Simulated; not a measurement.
# TaN: response to strain

TaN is deformed so: zz strain of +3 %. What stress and forces result, by LAPW, PAW and all-electron datasets made for the crystal?

Method: DFT PBE, scalar-relativistic.

**Experimental background.**

The best established values are the cell and the density. A reference work gives a = 0.5181 nm and c = 0.2902 nm for hexagonal powder [7]. With three formula units, this cell reproduces the compiled densities of 14.4 g/cm³ [7] and 14.36 g/cm³ [6], both listed for the hexagonal form.

For the enthalpy of formation from the elements, two compilations give −251 kJ/mol [3] and −60.1 kcal/mol at 298.15 K [5], which are the same to within rounding. The compiled molar heat capacity is 9.7 cal/(mol K) at 293 K [2], or about 41 J/(mol K), and 45.4 J/(mol K) at 400 K [1].

A mean linear expansion coefficient of 3.6 × 10⁻⁶ /K between 0 and 1200 °C [11] and an elastic modulus of 587 GPa for ceramic material [9] are also compiled. Tantalum nitrides vary in nitrogen content, and the mononitride also occurs in other structures, including cubic δ-TaN. These two values therefore indicate magnitude and are not fine tests of a calculation on the ε phase.

Three values are doubtful for this phase. A compiled formation enthalpy of −51.2 kcal/mol at 298.15 K [4] is old, and is about 9 kcal/mol less negative than the value in [5]. A fit to X-ray reflectivity gave 12.0 ± 0.5 g/cm³ for a sputtered film about 15 nm thick on SiO₂/Si, annealed in vacuum at 700 °C, with a N/metal ratio of 0.7–1 [8]; this describes the film, not the ideal crystal. The Ta 4f₇/₂ binding energy of 23.2 eV, referenced to adventitious C 1s at 284.8 eV, was assigned to δ-TaN, a minority phase in a Ta₂N₃(O) film grown at 800 °C [10], and so belongs to another structure.

Sources

[1] a printed reference work, on enthalpies of phase change and heat capacities
[2] a printed reference work, on specific heat of refractory nitrides, aluminides and silicides
[3] a printed reference work, on thermochemical data of elements and inorganic compounds
[4] a printed reference work, on heats and free energies of formation of compounds
[5] a printed reference work, on standard thermochemical properties of inorganic compounds
[6] a printed reference work, on nitriding of steel and alloy nitride properties
[7] a printed reference work, on physical properties of tantalum compounds and intermetallics
[8] "Chemical Interaction of Hydrogen Radicals (H*) with Transition Metal Nitrides" (2023, doi:10.1021/acs.jpcc.3c04490)
[9] a printed reference work, on properties of hard compounds for cemented carbide tools
[10] "Metastable Ta2N3 with highly tunable electrical conductivity via oxygen incorporation" (2021, doi:10.1039/d1mh00017a)
[11] a printed reference work, on physical properties of refractory transition metal compounds

The runs below aren't set against these values.

## 1. The structure to begin with

The structure is hexagonal, space group P-62m (No. 189). The conventional cell has a = 5.196 Å, b = 5.196 Å, c = 2.911 Å, α = 90.00°, β = 90.00°, γ = 120.00°. Ta (site symmetry -6) has 6 N at 2.16 Å as nearest neighbours. Ta (site symmetry -62m) has 3 N at 2.04 Å as nearest neighbours. N (site symmetry m2m) has 5 Ta at 2.04 to 2.16 Å as nearest neighbours.

As a file:

```
CELL_PARAMETERS angstrom
5.19600 0.00000 0.00000
-2.59800 4.49987 0.00000
0.00000 0.00000 2.91100
ATOMIC_POSITIONS crystal
Ta 0.33333 0.66667 0.50000
Ta 0.66667 0.33333 0.50000
Ta 0.00000 0.00000 0.00000
N 0.39285 0.00000 0.00000
N 0.60715 0.60715 0.00000
N 0.00000 0.39285 0.00000
```

Atoms are numbered in the order of the input: Ta1, Ta2, Ta3, N4, N5, N6.

## 2. The deformed structure

Space group P-62m before, P-62m after.

## 3. Full-potential LAPW

input.yaml

```yaml
crystal:
  lattice:
    - [5.1960008669, 0.0, 0.0]
    - [-2.5980004334, 4.4998687488, 0.0]
    - [0.0, 0.0, 2.99833]
  atoms:
    - { symbol: Ta, position: [0.3333333333, 0.6666666667, 0.5] }
    - { symbol: Ta, position: [0.6666666667, 0.3333333333, 0.5] }
    - { symbol: Ta, position: [0.0, 0.0, 0.0] }
    - { symbol: "N", position: [0.39285, 0.0, 0.0] }
    - { symbol: "N", position: [0.60715, 0.60715, 0.0] }
    - { symbol: "N", position: [0.0, 0.39285, 0.0] }
kpoints:
  mp_grid: { grid: [6, 6, 9] }
  band_path:
    path:
      - [0.0, 0.0, 0.0]
      - [0.5, 0.0, 0.0]
      - [0.3333333333, 0.3333333333, 0.0]
      - [0.0, 0.0, 0.0]
      - [0.0, 0.0, 0.5]
      - [0.5, 0.0, 0.5]
      - [0.3333333333, 0.3333333333, 0.5]
      - [0.0, 0.0, 0.5]
      - [0.5, 0.0, 0.5]
    npoints: 5
scf:
  occupations: { method: fermi_dirac, width: 0.01 }
hamiltonian:
  xc: pbe
  pseudopotentials: { kind: all_electron, lapw: { basis_error: 0.001 } }
output:
  forces: true
  stress: true
  eigenvalues: true
```

Command:

```bash
dft run input.yaml --threads 2 --pin off --max-ram 6144MiB --backend cpu --events-out ev --progress --plain --runs-dir out
```

What it wrote (excerpt; [...] marks lines left out):

```text
LAPW: plane waves up to 10.566 Å⁻¹, error target 1.0e-3 eV per atom; small_component_spin mean_spin; N in spheres of 0.853 Å, 7 of its electrons in bands, Dirac shells []; Ta in spheres of 1.188 Å, 45 of its electrons in bands, Dirac shells []
[...]
Pseudopotentials: kind: all_electron
Pseudopotential: Ta, LAPW, valence charge 45, Koelling and Harmon's equation, gaussian nucleus
Pseudopotential: N, LAPW, valence charge 7, Koelling and Harmon's equation, gaussian nucleus
Functional definition: PBE
[...]
Crystal: 6 atoms, lattice volume = 70.105 Å³
Basis set: ecut = 425.30831488884616 eV, 1373 PW (Γ), exchange–correlation at level 2
Bands: 94, of which v1, the nominal top of the filled ones, is band 78 counted from 1 (77 counted from 0)
Symmetry: 12 space group operations
Space group: P-62m (ITA 189), of the structure as read, at distance tolerance 4.1e-5 Å
k-points: 35 of 324 (time reversal used)
[...]
SCF iter   1: F=—  HF=-1278190.785642 eV  |F-HF|=—  |Δ(HF+E_count)|=         —  Δρ=1.42e-1  dr2=1.74e1  ethr=1.11e-2  ⟨swp⟩=2.0  Hψ=20103  notcnv=0
[...]
the basis was enlarged: its passes take 1.6 MiB over the memory plan, 2 of 2 planned eigensolver slots
[...]
SCF iter  11: F=-1278184.610095 eV  HF=-1278184.610096 eV  |F-HF|=1.07e-7  |Δ(HF+E_count)|=   1.00e-8  Δρ=5.54e-6  dr2=4.34e-8  ethr=3.21e-11 (applied; sched 3.00e-11)  ⟨swp⟩=2.0  Hψ=9836  notcnv=0
[...]
NSCF: frozen V_eff on 41 k-points
SCF converged after 11 iterations
Free energy (F): -1278184.610095 eV
[...]
E sigma→0 (E₀):  -1278184.610052 eV
Entropy (-TS):   -0.000087 eV (-0.015 meV/atom)
Fermi energy:    23.788299 eV
[...]
--- Forces (eV/Å), atoms counted from 1 ---
  atom   1  Ta     0.00000000    -0.00000000     0.00000000
  atom   2  Ta    -0.00000000     0.00000000     0.00000000
  atom   3  Ta    -0.00000000     0.00000000     0.00000000
  atom   4  N      0.04472430    -0.00000000     0.00000000
  atom   5  N     -0.02236215    -0.03873238     0.00000000
  atom   6  N     -0.02236215     0.03873238     0.00000000
[...]
--- Stress (GPa, compression-positive) ---
        0.218502       0.000000       0.000000
        0.000000       0.218502       0.000000
        0.000000       0.000000     -13.410604
  P = ⅓ Tr σ = -4.3245 GPa (-43.245 kbar)
--- Band table (eV; the first three rows and the last of 35) ---
[...]
```

Wall time 2.1 min (2 threads of Intel Xeon Platinum 8375C at 2.90GHz (Ice Lake), shared host); peak memory 0.92 GiB.

This run gives: pressure -4.32 GPa; no gap; largest force 0.045 eV/Å.

## 4. Frozen-core PAW

input.yaml

```yaml
crystal:
  lattice:
    - [5.1960008669, 0.0, 0.0]
    - [-2.5980004334, 4.4998687488, 0.0]
    - [0.0, 0.0, 2.99833]
  atoms:
    - { symbol: Ta, position: [0.3333333333, 0.6666666667, 0.5] }
    - { symbol: Ta, position: [0.6666666667, 0.3333333333, 0.5] }
    - { symbol: Ta, position: [0.0, 0.0, 0.0] }
    - { symbol: "N", position: [0.39285, 0.0, 0.0] }
    - { symbol: "N", position: [0.60715, 0.60715, 0.0] }
    - { symbol: "N", position: [0.0, 0.39285, 0.0] }
kpoints:
  mp_grid: { grid: [6, 6, 9] }
scf:
  occupations: { method: fermi_dirac, width: 0.01 }
hamiltonian:
  xc: pbe
  pseudopotentials: { kind: paw }
output:
  forces: true
  stress: true
  eigenvalues: true
  efg: { contact_densities: true }
```

Command:

```bash
dft run input.yaml --threads 2 --pin off --max-ram 6144MiB --backend cpu --events-out ev --progress --plain --runs-dir out
```

What it wrote:

```text
Ta: output.efg is read without spin–orbit coupling, which moves field gradients at and beside such atoms by some per cent and up to a factor of two; PAW files take it under magnetization.noncollinear and magnetization.spin_orbit
Engine: dft
Pseudopotentials: kind: paw
Pseudopotential: Ta, paw, valence charge 13, recommended cutoff 420 eV (normal)
Pseudopotential: N, paw, valence charge 5, recommended cutoff 420 eV (normal)
[... 1 set-up line as earlier in the session ...]
  parameter kappa = 0.804
  parameter beta = 0.06672455060314922
  exchange = pbe_x(kappa = kappa, mu = beta*pi^2/3)
  correlation = pbe_c(beta = beta)
Crystal: 6 atoms, lattice volume = 70.105 Å³
Basis set: ecut = 420 eV, 1325 PW (Γ), exchange–correlation on 72×72×48 points (8 copies of the dense FFT grid, shifted against one another)
Bands: 33, of which v1, the nominal top of the filled ones, is band 27 counted from 1 (26 counted from 0)
[... 2 set-up lines as earlier in the session ...]
k-points: 35 of 324 (time reversal used)
Non-local potential: Ta, projectors of the file, l = 0: 3, l = 1: 2, l = 2: 2, l = 3: 1
Non-local potential: N, projectors of the file, l = 0: 2, l = 1: 2, l = 2: 1
PAW form: soft (Blöchl's): semilocal exchange-correlation on the pseudo side does not see the compensation charge
PAW one-centre angular grid: Ta, 590 points (default); XC on 64 Gauss nodes
PAW one-centre angular grid: N, 110 points (default); XC on 64 Gauss nodes
Initial density: superposition of atomic densities (neutral atoms: chi_scale 0, normalization atom), corrected by the library's trained network
Initial wavefunctions: pseudopotential atomic-orbital guess
Functional: x = pbe(κ = 0.804, μ = 0.2195149727645171), c = pbe(β = 0.06672455060314922)
SCF iter   1: F=—  HF=-30955.689887 eV  |F-HF|=—  |Δ(HF+E_count)|=         —  Δρ=9.37e-3  dr2=5.90e-2  ethr=1.77e-3  ⟨swp⟩=6.2  Hψ=4832  notcnv=0
preconditioner: auto → Resta (q_TF=auto, 2.612 Å⁻¹)  ε∞=7.8  [insulator: Δε(μ)=0.155 eV  Ē_g=9.329 eV  σ=0.010 eV  W_gap=0.52  n_scr=26 (ndim 8)  ℏωp=24.3 eV  f_vac=0.000  D(μ)=0.33/eV (n_scr^D=0)  ε∞_Penn≈7.8]
SCF iter   2: F=—  HF=-30955.682584 eV  |F-HF|=—  |Δ(HF+E_count)|=   7.30e-3  Δρ=4.56e-3  dr2=9.65e-3  ethr=1.09e-4  ⟨swp⟩=2.2  Hψ=1954  notcnv=0  defer=52
SCF iter   3: F=—  HF=-30955.682742 eV  |F-HF|=—  |Δ(HF+E_count)|=   1.58e-4  Δρ=2.00e-3  dr2=2.19e-3  ethr=1.79e-5  ⟨swp⟩=2.8  Hψ=1739  notcnv=0  defer=19
automatic band count: iteration 3 solves 32 bands in place of 33: the levels show a gap, and the empty bands left out lie too high to hold charge; the band table lists the bands solved (type scf.n_extra_bands for more)
SCF iter   4: F=—  HF=-30955.682720 eV  |F-HF|=—  |Δ(HF+E_count)|=   2.24e-5  Δρ=3.41e-4  dr2=6.90e-5  ethr=4.06e-6  ⟨swp⟩=2.0  Hψ=1736  notcnv=0  defer=19
SCF iter   5: F=—  HF=-30955.682705 eV  |F-HF|=—  |Δ(HF+E_count)|=   1.44e-5  Δρ=1.36e-4  dr2=1.50e-5  ethr=1.28e-7  ⟨swp⟩=2.0  Hψ=1624  notcnv=0  defer=19
SCF iter   6: F=—  HF=-30955.682704 eV  |F-HF|=—  |Δ(HF+E_count)|=   1.27e-6  Δρ=2.37e-5  dr2=2.03e-7  ethr=2.77e-8  ⟨swp⟩=2.0  Hψ=1442  notcnv=0  defer=19
SCF iter   7: F=-30955.682704 eV  HF=-30955.682704 eV  |F-HF|=2.69e-9  |Δ(HF+E_count)|=   8.04e-8  Δρ=3.11e-6  dr2=5.59e-9  ethr=1.85e-10  ⟨swp⟩=7.4  Hψ=4150  notcnv=0
SCF 1 converged in 7 iterations: F = -30955.682704 eV  dr2 = 5.59e-9
SCF converged after 7 iterations
Free energy (F): -30955.682704 eV
Harris-Foulkes:  -30955.682704 eV  (|F-HF|=2.69e-9)
Internal energy: -30955.682617 eV  (E = F + TS)
E sigma→0 (E₀):  -30955.682661 eV
Entropy (-TS):   -0.000087 eV (-0.015 meV/atom)
Fermi energy:    18.984702 eV
--- Per-component energies (eV) ---
  E_band       = -249.564577
  E_kinetic    = 1492.087328
  E_local      = -2083.202862  (includes V_loc(G=0)·N_el)
  E_nonlocal   = 178.869998
  E_hartree    = 701.757702
  E_xc         = -837.300415
  E_vxc        = -843.690103  (∫ρ·V_xc dr)
  E_paw        = -25572.043215  (= ΣΔE_a)
  E_vpaw       = -397.144956  (= ΣTr[D̂ρ^β])
  E_aug_tail   = 0.000778  (compensation charges beyond the density's cutoff)
  E_ewald      = -4835.851932
  E_smearing   = -0.000087  (= −TS)
  E_closure    = 0.000000  (closes the sum)
  Σ components = -30955.682704   (vs F -30955.682704, Δ=0.00e0)
--- Forces (eV/Å), atoms counted from 1 ---
  atom   1  Ta     0.00000000    -0.00000000     0.00000000
  atom   2  Ta     0.00000000     0.00000000     0.00000000
  atom   3  Ta    -0.00000000     0.00000000     0.00000000
  atom   4  N      0.05649328    -0.00000000     0.00000000
  atom   5  N     -0.02824664    -0.04892461     0.00000000
  atom   6  N     -0.02824664     0.04892461     0.00000000
  max |Σ_I F_I| component: 3.47e-16 eV/Å
--- Stress (GPa, compression-positive) ---
        0.101917       0.000000       0.000000
        0.000000       0.101917       0.000000
        0.000000       0.000000     -13.619966
  P = ⅓ Tr σ = -4.4720 GPa (-44.720 kbar)
--- PAW observables at the nuclei: V_zz in 10²¹ V/m², potentials from the cell's mean, atoms counted from 1 ---
  atom   1  Ta V_zz =   -16.781471   η = 0.0000   by run symmetry: allowed
            electrostatic potential = -14498.327899 V   contact ρ = 8154432.050800 e/Å³
  atom   2  Ta V_zz =   -16.781471   η = 0.0000   by run symmetry: allowed
            electrostatic potential = -14498.327899 V   contact ρ = 8154432.050800 e/Å³
  atom   3  Ta V_zz =   +18.202042   η = 0.0000   by run symmetry: allowed
            electrostatic potential = -14498.971148 V   contact ρ = 8154492.284792 e/Å³
  atom   4  N  V_zz =    -1.671933   η = 0.6180   by run symmetry: allowed
            electrostatic potential = -527.892214 V   contact ρ = 1414.124767 e/Å³
  atom   5  N  V_zz =    -1.671933   η = 0.6180   by run symmetry: allowed
            electrostatic potential = -527.892214 V   contact ρ = 1414.124767 e/Å³
  atom   6  N  V_zz =    -1.671933   η = 0.6180   by run symmetry: allowed
            electrostatic potential = -527.892214 V   contact ρ = 1414.124767 e/Å³
--- Band table (eV; the first three rows and the last of 35) ---
  k-point 0: bands = ["-50.3534", "-50.3095", "-49.7299", "-17.1134", "-17.1134", "-16.7733", "-16.7733", "-16.6897", "-16.5835", "-16.3719", "-16.3719", "-15.8600", "0.9826", "3.6186", "3.6186", "9.9917", "12.7442", "12.7442", "12.8252", "13.2964", "13.2964", "14.3126", "14.3126", "14.8651", "15.6150", "17.4496", "18.2689", "18.2689", "19.4211", "19.4211", "20.7474", "20.7474"]
  k-point 1: bands = ["-50.3498", "-50.3061", "-49.7268", "-17.1005", "-17.1005", "-16.7700", "-16.7587", "-16.7587", "-16.6542", "-16.3723", "-16.3723", "-15.9211", "1.1890", "3.5575", "3.5575", "10.3562", "12.4837", "12.4837", "12.9618", "13.3133", "13.3133", "14.1670", "14.2457", "14.2457", "16.1730", "17.7210", "17.7210", "17.9436", "20.1213", "20.1213", "20.8282", "20.8282"]
  k-point 2: bands = ["-50.3407", "-50.2974", "-49.7190", "-17.0675", "-17.0675", "-16.9682", "-16.8298", "-16.7201", "-16.7201", "-16.3750", "-16.3750", "-16.0728", "1.7374", "3.3986", "3.3986", "11.3368", "12.0144", "12.0144", "12.4068", "13.1489", "13.1489", "13.9308", "14.1287", "14.1287", "17.2257", "17.2257", "17.3629", "19.1071", "20.5697", "20.5697", "20.9852", "20.9852"]
  k-point 34: bands = ["-50.3022", "-50.3022", "-49.7043", "-17.2515", "-17.2515", "-17.0643", "-16.8227", "-16.8227", "-16.5895", "-16.3751", "-16.3751", "-16.3287", "2.7511", "3.2896", "3.2896", "11.1522", "11.1522", "12.0047", "12.0047", "12.0477", "12.7374", "12.9991", "15.1004", "15.1004", "16.7620", "16.7620", "17.2319", "21.2309", "21.2309", "21.6135", "21.8554", "21.8554"]
```

It took 4.6 s on 2 threads of Intel Xeon Platinum 8375C at 2.90GHz (Ice Lake), shared host; peak memory 0.42 GiB.

Read from it: pressure -4.47 GPa; no gap; largest force 0.056 eV/Å; Vzz Ta1 -16.78 (η = 0.00), Ta3 18.20 (η = 0.00), N4 -1.67 (η = 0.62) (10²¹ V/m²).

[end of part 1 of 2]
